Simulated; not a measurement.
# Se on an As site in GaAs, part 3 of 4

Aim: make a Se on an As site in a supercell of 16 atoms of GaAs, relax it, in the charges +1, 0, and find its formation energy, moment and surroundings.

DFT LDA, scalar-relativistic, plane waves, PAW.

**9. Charge state 0**

The input, input.yaml:

```yaml
crystal:
  lattice:
    - [0.0, 5.6033815718, -5.6033815718]
    - [5.6033815718, 5.6033815718, 0.0]
    - [5.6033815718, 0.0, -5.6033815718]
  atoms:
    - { symbol: Ga, position: [0.5, 0.0, 0.5] }
    - { symbol: Ga, position: [0.5, 0.5, 0.5] }
    - { symbol: Ga, position: [-0.0074786155, 0.00018203, 0.5048826171], spin: 0.2 }
    - { symbol: Ga, position: [0.0, 0.5, 0.5] }
    - { symbol: Ga, position: [0.4788943555, 0.0147042644, 0.0160466601], spin: 0.2 }
    - { symbol: Ga, position: [0.5, 0.5, 0.0] }
    - { symbol: Ga, position: [0.0213546039, -0.0132900862, -0.0049210844], spin: 0.2 }
    - { symbol: Ga, position: [0.0036493702, 0.4950632535, 0.0049916463], spin: 0.2 }
    - { symbol: Se, position: [0.1054395904, 0.1315486011, 0.1301866995], spin: 0.2 }
    - { symbol: As, position: [0.125, 0.625, 0.125] }
    - { symbol: As, position: [0.625, 0.125, 0.125] }
    - { symbol: As, position: [0.625, 0.625, 0.125] }
    - { symbol: As, position: [0.125, 0.125, 0.625] }
    - { symbol: As, position: [0.125, 0.625, 0.625] }
    - { symbol: As, position: [0.625, 0.125, 0.625] }
    - { symbol: As, position: [0.625, 0.625, 0.625] }
  host:
    lattice:
      - [0.0, 2.8016907859, 2.8016907859]
      - [2.8016907859, 0.0, 2.8016907859]
      - [2.8016907859, 2.8016907859, 0.0]
    atoms:
      - { symbol: Ga, position: [0.0, 0.0, 0.0] }
      - { symbol: As, position: [0.75, 0.75, 0.75] }
basis:
  ecutwfc: 420
  xc_grid: 2
kpoints:
  mp_grid: { grid: [3, 3, 3], shift: [0.0, 0.0, 0.0] }
hamiltonian:
  xc: lda
scf:
  occupations: { method: gaussian, width: 0.02 }
output:
  forces: true
  stress: false
  eigenvalues: true
  populations: true
  charged_corrections:
    defect_position: [0.125, 0.125, 0.125]
    epsilon: [[15.8256, 0.0, 0.0], [0.0, 15.8256, 0.0], [0.0, 0.0, 15.8256]]
  write_density: true
  write_potential: true
  elf: true
  volumetric_format: npy
magnetization:
  spin_polarized: true
relax:
  adjacent_minimum: "off"
  f_tol: 0.025
  max_steps: 45
```

The run is started by

```
$ dft run input.yaml --threads 4 --pin off --max-ram 8192MiB --backend cpu --events-out ev --progress --plain --runs-dir out
```

What it wrote (excerpt; [...] marks lines left out):

```text
Warning: RAYON_NUM_THREADS=4 ignored (pool sized by the plan → 4); use --threads N
[...]
Pseudopotentials: kind: paw
Pseudopotential: Ga, paw, valence charge 13, recommended cutoff 420 eV (normal), Ga.paw
Pseudopotential: Se, paw, valence charge 16, recommended cutoff 420 eV (normal), Se.paw
Pseudopotential: As, paw, valence charge 15, recommended cutoff 420 eV (normal), As.paw
Functional definition: SPW92
[...]
Crystal: 16 atoms, lattice volume = 351.869 Å³
[...]
WARN: the starting moments were not kept: the SCF closed with an absolute magnetisation of 4.7e-4 μB, where they sum to 1 μB in size (5 sites). That is at most 0.1 of that sum. Measured as dr2_m measures the in/out step, that magnetisation stands 3.7e-9 eV from none, at or under the [...]
relax step   2: F+E_penalty+E_count = -68459.49345022 eV  Δ(F+E_penalty+E_count) = -4.779e-1 eV  max|allowed force component| = 2.669e-1 eV/Å  Δτ_max = 0.1693 Å  (7 SCF iters, dr2 threshold 1.00e-4 eV, accepted)
[...]
relax step   3: F+E_penalty+E_count = -68459.51987889 eV  Δ(F+E_penalty+E_count) = -2.643e-2 eV  max|allowed force component| = 1.383e-2 eV/Å  Δτ_max = 0.0714 Å  (7 SCF iters, dr2 threshold 4.45e-6 eV, accepted)
[...]
SCF iter   1: F=—  HF=-68459.519883 eV  |F-HF|=—  |Δ(HF+E_count)|=         —  Δρ=8.25e-6 (↑8.24e-6 ↓8.25e-6)  dr2=2.27e-6  dr2_m=3.56e-11  M=-0.000 μB ∫|m|=0.000 μB  β_m=0.30  ethr=1.01e-9  ⟨swp⟩=1.0  Hψ=9016  notcnv=0
[...]
```

**10. More of the same log: Se on a As site (c), charge +0, atoms relaxed at the host's cell**

The log, continued:

```text
spin=Collinear: Kerker preconditioning applied to the charge; magnetization (m = ρ↑ − ρ↓) channel mixes plain (no charge-response kernel on spin).
SCF iter   2: F=—  HF=-68459.519882 eV  |F-HF|=—  |Δ(HF+E_count)|=   1.18e-6  Δρ=5.43e-6 (↑5.43e-6 ↓5.43e-6)  dr2=1.44e-6  dr2_m=2.01e-11  M=-0.000 μB ∫|m|=0.000 μB  β_m=0.41  ethr=1.01e-9  ⟨swp⟩=2.0  Hψ=6272  notcnv=0
SCF iter   3: F=—  HF=-68459.519882 eV  |F-HF|=—  |Δ(HF+E_count)|=   2.49e-7  Δρ=3.64e-6 (↑3.64e-6 ↓3.64e-6)  dr2=8.21e-7  dr2_m=5.34e-12  M=-0.000 μB ∫|m|=0.000 μB  β_m=0.70  ethr=6.40e-10  ⟨swp⟩=2.0  Hψ=6106  notcnv=0
SCF iter   4: F=—  HF=-68459.519881 eV  |F-HF|=—  |Δ(HF+E_count)|=   1.20e-7  Δρ=1.71e-6 (↑1.71e-6 ↓1.71e-6)  dr2=1.23e-7  dr2_m=6.24e-13  M=0.000 μB ∫|m|=0.000 μB  β_m=0.61  ethr=3.65e-10  ⟨swp⟩=2.1  Hψ=4297  notcnv=0
SCF iter   5: F=-68459.519881 eV  HF=-68459.519881 eV  |F-HF|=1.36e-8  |Δ(HF+E_count)|=   5.25e-8  Δρ=9.11e-7 (↑9.11e-7 ↓9.01e-7)  dr2=2.48e-8  dr2_m=1.56e-12  M=0.000 μB ∫|m|=0.000 μB  ethr=4.44e-11  ⟨swp⟩=8.0  Hψ=23804  notcnv=0
the starting moments were not kept: the SCF closed with an absolute magnetisation of 2.9e-6 μB, where they sum to 1 μB in size (5 sites). That is at most 0.1 of that sum. Measured as dr2_m measures the in/out step, that magnetisation stands 1.2e-13 eV from none, at or under the dr2_threshold of 1.0e-7 eV: it is no larger than a step whose dr2_m would equal this threshold.
SCF 4 converged in 5 iterations: F = -68459.519881 eV  dr2 = 2.48e-8
relax step   4: F+E_penalty+E_count = -68459.51988137 eV  Δ(F+E_penalty+E_count) = -2.486e-6 eV  max|allowed force component| = 1.397e-2 eV/Å  Δτ_max = 0.0000 Å  (5 SCF iters, accepted)
SCF converged after 5 iterations
Magnetization: 0.0000 μB (112.5000 up, 112.5000 down)
Absolute magnetization: 0.0000 μB (∫|ρ↑−ρ↓|, with the PAW one-centre terms)
Spin contamination: 0.0000 ħ² per cell (⟨S²⟩ above its minimum at these occupations)
Per-site moments (μB) at R_I (Å): [(4.355808320854475e-8, 0.9961661651362055), (4.167924124092069e-8, 0.9962597596899416), (1.660954274528967e-8, 0.994774086898473), (4.008301291201313e-8, 0.995669054710933), (2.9685010883439177e-10, 0.9950528557273747), (4.08566027057981e-8, 0.9961887263120541), (1.127147992262172e-8, 0.9946409671903282), (3.5657218709788763e-9, 0.9949613983912037), (7.60278578513883e-8, 1.0346592649660338), (1.4793278988778056e-8, 0.9946409671903282), (-3.9249693151861336e-8, 0.9950528557273747), (-4.2759009331048275e-8, 0.995005722351322), (-2.6070766370953543e-8, 0.9948065397851746), (-3.8635700174102626e-8, 0.994774086898473), (-4.175441636373845e-9, 0.9948727683518338), (9.263403671540341e-8, 0.995669054710933)]
Free energy (F): -68459.519881 eV
Harris-Foulkes:  -68459.519881 eV  (|F-HF|=1.36e-8)
Internal energy: -68459.519463 eV  (E = F + TS)
E sigma→0 (E₀):  -68459.519672 eV
Entropy (-TS):   -0.000418 eV (-0.026 meV/atom)
Fermi energy:    9.393287 eV
--- Per-component energies (eV) ---
  E_band       = -2643.396030
  E_kinetic    = 1785.439511
  E_local      = -31708.881412  (includes V_loc(G=0)·N_el)
  E_nonlocal   = -1834.956069
  E_hartree    = 15875.193230
  E_xc         = -1213.675993
  E_vxc        = -1132.995045  (∫ρ·V_xc dr)
  E_paw        = -29401.493809  (= ΣΔE_a)
  E_vpaw       = -1502.387974  (= ΣTr[D̂ρ^β])
  E_aug_tail   = -0.001507  (compensation charges beyond the density's cutoff)
  E_ewald      = -21991.715227
  E_core_change = 30.571812  (= ΣΔE_core)
  E_smearing   = -0.000418  (= −TS)
  E_closure    = 0.000000  (closes the sum)
  Σ components = -68459.519881   (vs F -68459.519881, Δ=0.00e0)
--- Forces (eV/Å), atoms counted from 1 ---
  atom   1  Ga    -0.00329192    -0.00460947    -0.00436621
  atom   2  Ga     0.00596062     0.00410207    -0.00510679
  atom   3  Ga    -0.00627713     0.01103264     0.00846253
  atom   4  Ga    -0.00266224     0.00069174     0.00219506
  atom   5  Ga     0.00002898    -0.00215551     0.00390148
  atom   6  Ga    -0.00207904     0.00315548     0.00512537
  atom   7  Ga     0.01396471     0.00375725    -0.00094173
  atom   8  Ga    -0.00375742    -0.00495030    -0.00552605
  atom   9  Se    -0.00306958     0.00139756    -0.00221271
  atom  10  As    -0.00343724    -0.00021158    -0.00183954
  atom  11  As     0.00145998    -0.00398934     0.00520684
  atom  12  As    -0.00093092    -0.00325157    -0.00301832
  atom  13  As    -0.00008291    -0.00501649    -0.00269809
  atom  14  As     0.00220307    -0.00158952    -0.00107854
  atom  15  As     0.00017004     0.00290354    -0.00136833
  atom  16  As     0.00178088    -0.00124975     0.00324267
  max |Σ_I F_I| component: 2.24e-5 eV/Å
--- Band table (eV; the first three rows and the last of 28) ---
  k-point 0 ↑: bands = ["-39.9871", "-39.9870", "-39.9869", "-39.9835", "-39.9834", "-27.0410", "-27.0407", "-27.0399", "-27.0394", "-27.0387", "-27.0383", "-27.0365", "-27.0361", "-27.0357", "-27.0354", "-27.0350", "-27.0349", "-27.0306", "-27.0301", "-27.0298", "-27.0289", "-27.0285", "-27.0281", "-27.0243", "-27.0242", "-27.0235", "-27.0233", "-27.0231", "-27.0226", "-27.0224", "-27.0221", "-27.0216", "-27.0214", "-27.0209", "-27.0207", "-27.0016", "-27.0013", "-27.0013", "-26.9905", "-26.9904", "-6.9701", "-6.8018", "-6.8018", "-6.7731", "-6.7729", "-6.7728", "-6.7425", "-6.7072", "-6.7071", "-6.7068", "-6.6588", "-6.6588", "-6.6588", "-6.6540", "-6.6539", "-6.6431", "-6.6428", "-6.6427", "-6.6343", "-6.6343", "-6.6342", "-6.6243", "-6.6243", "-6.6242", "-6.6063", "-6.6063", "-6.5957", "-6.5953", "-6.5951", "-6.5871", "-6.5869", "-6.5865", "-6.5556", "-6.5555", "-6.5552", "-6.5451", "-6.5451", "-6.5379", "-6.5377", "-6.5374", "-5.4955", "-4.1804", "-2.8934", "-2.8933", "-2.8932", "-2.4033", "-2.1158", "-2.1157", "1.1786", "1.1788", "1.1795", "1.2444", "1.3754", "1.3762", "1.3767", "5.0795", "5.0803", "5.0809", "5.4828", "5.4829", "5.4832", "6.6228", "6.6245", "6.6255", "6.9890", "6.9891", "7.0895", "7.0896", "7.0903", "8.0842", "8.0853", "8.0860", "8.2948", "8.8740", "9.1572", "9.1576", "9.1578", "9.3933", "9.6332", "9.6335", "9.7479", "9.7485", "9.7489", "11.9053", "11.9060", "11.9064", "12.6648", "12.6651", "12.6654", "12.8489", "12.8498", "12.8504", "12.9560", "12.9562", "15.5760", "15.7802"]
[... 3 lines left out ...]
--- Relaxed structure (4 steps of the walk, 4 accepted, 0 SCFs on fresh bases) ---
  F+E_penalty+E_count = -68459.51988137 eV   max|allowed force component| = 1.397e-2 eV/Å
  atoms:
    - { symbol: Ga, position: [0.4993897727175911, -0.0016056338443359852, 0.5019384770274606] }
    - { symbol: Ga, position: [0.499278932407098, 0.5007278857116811, 0.5019115460191123] }
    - { symbol: Ga, position: [-0.006179031699630799, -0.004267554216493219, 0.5150672022947465] }
    - { symbol: Ga, position: [-0.0036130366904095212, 0.5010106725216813, 0.5023801446471479] }
    - { symbol: Ga, position: [0.5106464505524853, -0.003530549415150075, -0.0021570183773397256] }
    - { symbol: Ga, position: [0.4993751481260552, 0.5005588317666363, -4.64549405207737e-5] }
    - { symbol: Ga, position: [-0.004763776100521163, -0.004475617412598249, -0.0032041528852720037] }
    - { symbol: Ga, position: [-0.0057755824297925605, 0.5131054160542692, -0.0026941756536651117] }
    - { symbol: Se, position: [0.12298416574646377, 0.12531592720510126, 0.12709369458380315] }
    - { symbol: As, position: [0.1255054006381723, 0.6231410769916155, 0.1285031682970326] }
    - { symbol: As, position: [0.6226496015133169, 0.12675457786436944, 0.12815315098218166] }
    - { symbol: As, position: [0.6216899046474856, 0.6238899616210876, 0.1281297337782734] }
    - { symbol: As, position: [0.1255593016718727, 0.12718063709159577, 0.6243486663656267] }
    - { symbol: As, position: [0.12541851091522122, 0.6233268105105128, 0.6248106379540646] }
    - { symbol: As, position: [0.6213603000662344, 0.12692096835587885, 0.6252465807084513] }
    - { symbol: As, position: [0.6233332424183579, 0.6251546519941483, 0.626705337798897] }
--- Löwdin populations: 16 sites ---
  site symbol       q [e]    m [muB]
     0     Ga     12.9798     0.0000
     1     Ga     12.9798     0.0000
     2     Ga     12.9774     0.0000
     3     Ga     12.9798     0.0000
     4     Ga     12.9774     0.0000
     5     Ga     12.9798     0.0000
     6     Ga     12.9774     0.0000
     7     Ga     12.9774     0.0000
     8     Se     15.9189     0.0000
     9     As     14.9853     0.0000
    10     As     14.9854    -0.0000
    11     As     14.9854    -0.0000
    12     As     14.9853    -0.0000
    13     As     14.9853    -0.0000
    14     As     14.9854     0.0000
    15     As     14.9892     0.0000
  spilling = 0.001559 (of n_electrons = 225.000000)
```

It took 4.4 min on 4 threads of Intel Xeon at 2.10GHz (Emerald Rapids), shared host; peak memory 1.9 GiB.

Step by step:

```csv
step,energy from step 1 (eV/cell),largest force component (eV/Å)
1,0.0000,1.5107
2,-0.4779,0.2669
3,-0.5043,0.0138
4,-0.5043,0.0140
```

Step 1 is the start. Step 4 solves the same geometry again.

The atom that moved most is Ga5, by 0.23 Å.

The maps below use the cell's axes, with the origin moved to put the defect at the centre.

Density in a lattice plane of the grid's cell (edges 7.92 and 7.92 Å, at 0.500 of the third edge), which holds Se and As.

Values in e/Å³, 12 rows by 12 columns:
```
 2.61  2.05  0.45  0.34  0.35  0.47  2.44  2.33  0.47  0.32  0.33  0.49
 0.26  0.29  0.24  0.30  0.53  0.30  0.25  0.29  0.25  0.31  0.58  0.32
 0.12  0.07  0.06  0.11  0.25  0.25  0.11  0.06  0.07  0.13  0.31  0.31
 0.27  0.07  0.03  0.06  0.25  0.47  0.26  0.07  0.03  0.07  0.26  0.48
 2.93  0.31  0.07  0.06  0.34  2.46  2.64  0.34  0.07  0.07  0.30  2.59
33.66  2.54  0.26  0.11  0.26  2.59 45.12  2.40  0.25  0.11  0.26  2.51
 2.19  1.97  0.45  0.30  0.26  0.47  2.34  2.03  0.45  0.26  0.31  0.47
 0.25  0.28  0.25  0.33  0.53  0.26  0.25  0.31  0.24  0.26  0.54  0.35
 0.13  0.07  0.07  0.14  0.33  0.30  0.11  0.06  0.06  0.11  0.30  0.33
 0.26  0.07  0.03  0.07  0.26  0.46  0.26  0.07  0.03  0.07  0.26  0.47
 2.45  0.29  0.07  0.07  0.29  2.19  2.62  0.31  0.07  0.07  0.31  2.48
33.69  2.23  0.26  0.14  0.26  2.37 33.75  2.71  0.26  0.13  0.27  2.89
```
Columns run along the first of these edges and rows up along the second, over one cell in 12 and 12 even steps from the bottom left corner. Atoms in the plane (fractional): Se at (0.50, 0.50), As at (1.00, 0.50), As at (0.50, 1.00), As at (1.00, 0.00).

ELF in the same plane.

Values, 12 rows by 12 columns:
```
0.55 0.57 0.72 0.31 0.32 0.71 0.55 0.57 0.73 0.30 0.32 0.72
0.60 0.57 0.61 0.31 0.28 0.33 0.61 0.57 0.61 0.30 0.27 0.32
0.26 0.15 0.15 0.22 0.27 0.27 0.22 0.15 0.15 0.26 0.31 0.31
0.61 0.17 0.03 0.13 0.58 0.73 0.57 0.14 0.03 0.16 0.61 0.74
0.53 0.57 0.17 0.13 0.66 0.73 0.72 0.65 0.14 0.16 0.58 0.55
0.30 0.55 0.61 0.23 0.57 0.73 0.10 0.74 0.56 0.23 0.62 0.55
0.56 0.58 0.73 0.32 0.28 0.72 0.74 0.75 0.72 0.26 0.33 0.71
0.58 0.56 0.58 0.31 0.28 0.28 0.55 0.65 0.54 0.26 0.28 0.32
0.27 0.14 0.15 0.27 0.31 0.32 0.23 0.12 0.12 0.23 0.32 0.31
0.59 0.16 0.03 0.15 0.59 0.73 0.62 0.17 0.03 0.17 0.62 0.73
0.55 0.56 0.17 0.16 0.57 0.56 0.54 0.57 0.17 0.16 0.58 0.55
0.30 0.56 0.59 0.27 0.59 0.55 0.30 0.55 0.61 0.26 0.62 0.54
```
Columns run along the first of these edges and rows up along the second, over one cell in 12 and 12 even steps from the bottom left corner. Atoms in the plane (fractional): Se at (0.50, 0.50), As at (1.00, 0.50), As at (0.50, 1.00), As at (1.00, 0.00).

Both are smooth fields of the valence electrons: close to the nuclei they are not physical.

Outside the cores ELF peaks at 0.82 on the Se–Ga line, 0.8 Å from Se; 0.82 in the shell around Se, 0.8 Å from Se; 0.77 on the As–Ga line, 1.1 Å from As.

**11. Relaxing the defect, charge +1**

The start is the relaxed geometry of the nearest charge, nudged a little.

The input, input.yaml:

```yaml
crystal:
  lattice:
    - [0.0, 5.6033815718, -5.6033815718]
    - [5.6033815718, 5.6033815718, 0.0]
    - [5.6033815718, 0.0, -5.6033815718]
  atoms:
    - { symbol: Ga, position: [0.4993897727, -0.0016056338, 0.501938477] }
    - { symbol: Ga, position: [0.4992789324, 0.5007278857, 0.501911546] }
    - { symbol: Ga, position: [-0.0084226163, -0.0042129452, 0.5165319874] }
    - { symbol: Ga, position: [-0.0036130367, 0.5010106725, 0.5023801446] }
    - { symbol: Ga, position: [0.5043147572, 0.0008807299, 0.0026569797] }
    - { symbol: Ga, position: [0.4993751481, 0.5005588318, -4.64549e-05] }
    - { symbol: Ga, position: [0.0016426051, -0.0084626433, -0.0046804782] }
    - { symbol: Ga, position: [-0.0046807714, 0.5116243921, -0.0011966818] }
    - { symbol: Se, position: [0.1171160429, 0.1272805075, 0.1286497044] }
    - { symbol: As, position: [0.1255054006, 0.623141077, 0.1285031683] }
    - { symbol: As, position: [0.6226496015, 0.1267545779, 0.128153151] }
    - { symbol: As, position: [0.6216899046, 0.6238899616, 0.1281297338] }
    - { symbol: As, position: [0.1255593017, 0.1271806371, 0.6243486664] }
    - { symbol: As, position: [0.1254185109, 0.6233268105, 0.624810638] }
    - { symbol: As, position: [0.6213603001, 0.1269209684, 0.6252465807] }
    - { symbol: As, position: [0.6233332424, 0.625154652, 0.6267053378] }
  host:
    lattice:
      - [0.0, 2.8016907859, 2.8016907859]
      - [2.8016907859, 0.0, 2.8016907859]
      - [2.8016907859, 2.8016907859, 0.0]
    atoms:
      - { symbol: Ga, position: [0.0, 0.0, 0.0] }
      - { symbol: As, position: [0.75, 0.75, 0.75] }
total_charge: 1
basis:
  ecutwfc: 420
  xc_grid: 2
kpoints:
  mp_grid: { grid: [3, 3, 3], shift: [0.0, 0.0, 0.0] }
hamiltonian:
  xc: lda
scf:
  occupations: { method: gaussian, width: 0.02 }
output:
  forces: true
  stress: false
  eigenvalues: true
  charged_corrections:
    defect_position: [0.125, 0.125, 0.125]
    epsilon: [[15.8256, 0.0, 0.0], [0.0, 15.8256, 0.0], [0.0, 0.0, 15.8256]]
  write_density: true
  write_potential: true
  elf: true
  volumetric_format: npy
relax:
  adjacent_minimum: "off"
  f_tol: 0.025
  max_steps: 45
```

The run is started by

```
$ dft run input.yaml --threads 4 --pin off --max-ram 8192MiB --backend cpu --events-out ev --progress --plain --runs-dir out
```

What it wrote (excerpt; [...] marks lines left out):

```text
Warning: RAYON_NUM_THREADS=4 ignored (pool sized by the plan → 4); use --threads N
[...]
[... 5 set-up lines as earlier in the session ...]
[...]
Crystal: 16 atoms, lattice volume = 351.869 Å³
[...]
  F (periodic)     = -68468.597053  (uncorrected; the corrections below are reported, never added to it)
[...]
  F Makov-Payne    = -68468.410927  (F + E_corr1; no measured alignment; for a localised charge, not one spread in a band: unchecked)
  no potential alignment in this run, which stands beside a crystal: run the host's input off dft write-host-input, and read the two finished runs by dft place-levels (neither reads a slab, a wire or a sheet, whose cell leaves a vacuum)
--- Band table (eV; the first three rows and the last of 14) ---
```

[end of part 3 of 4]
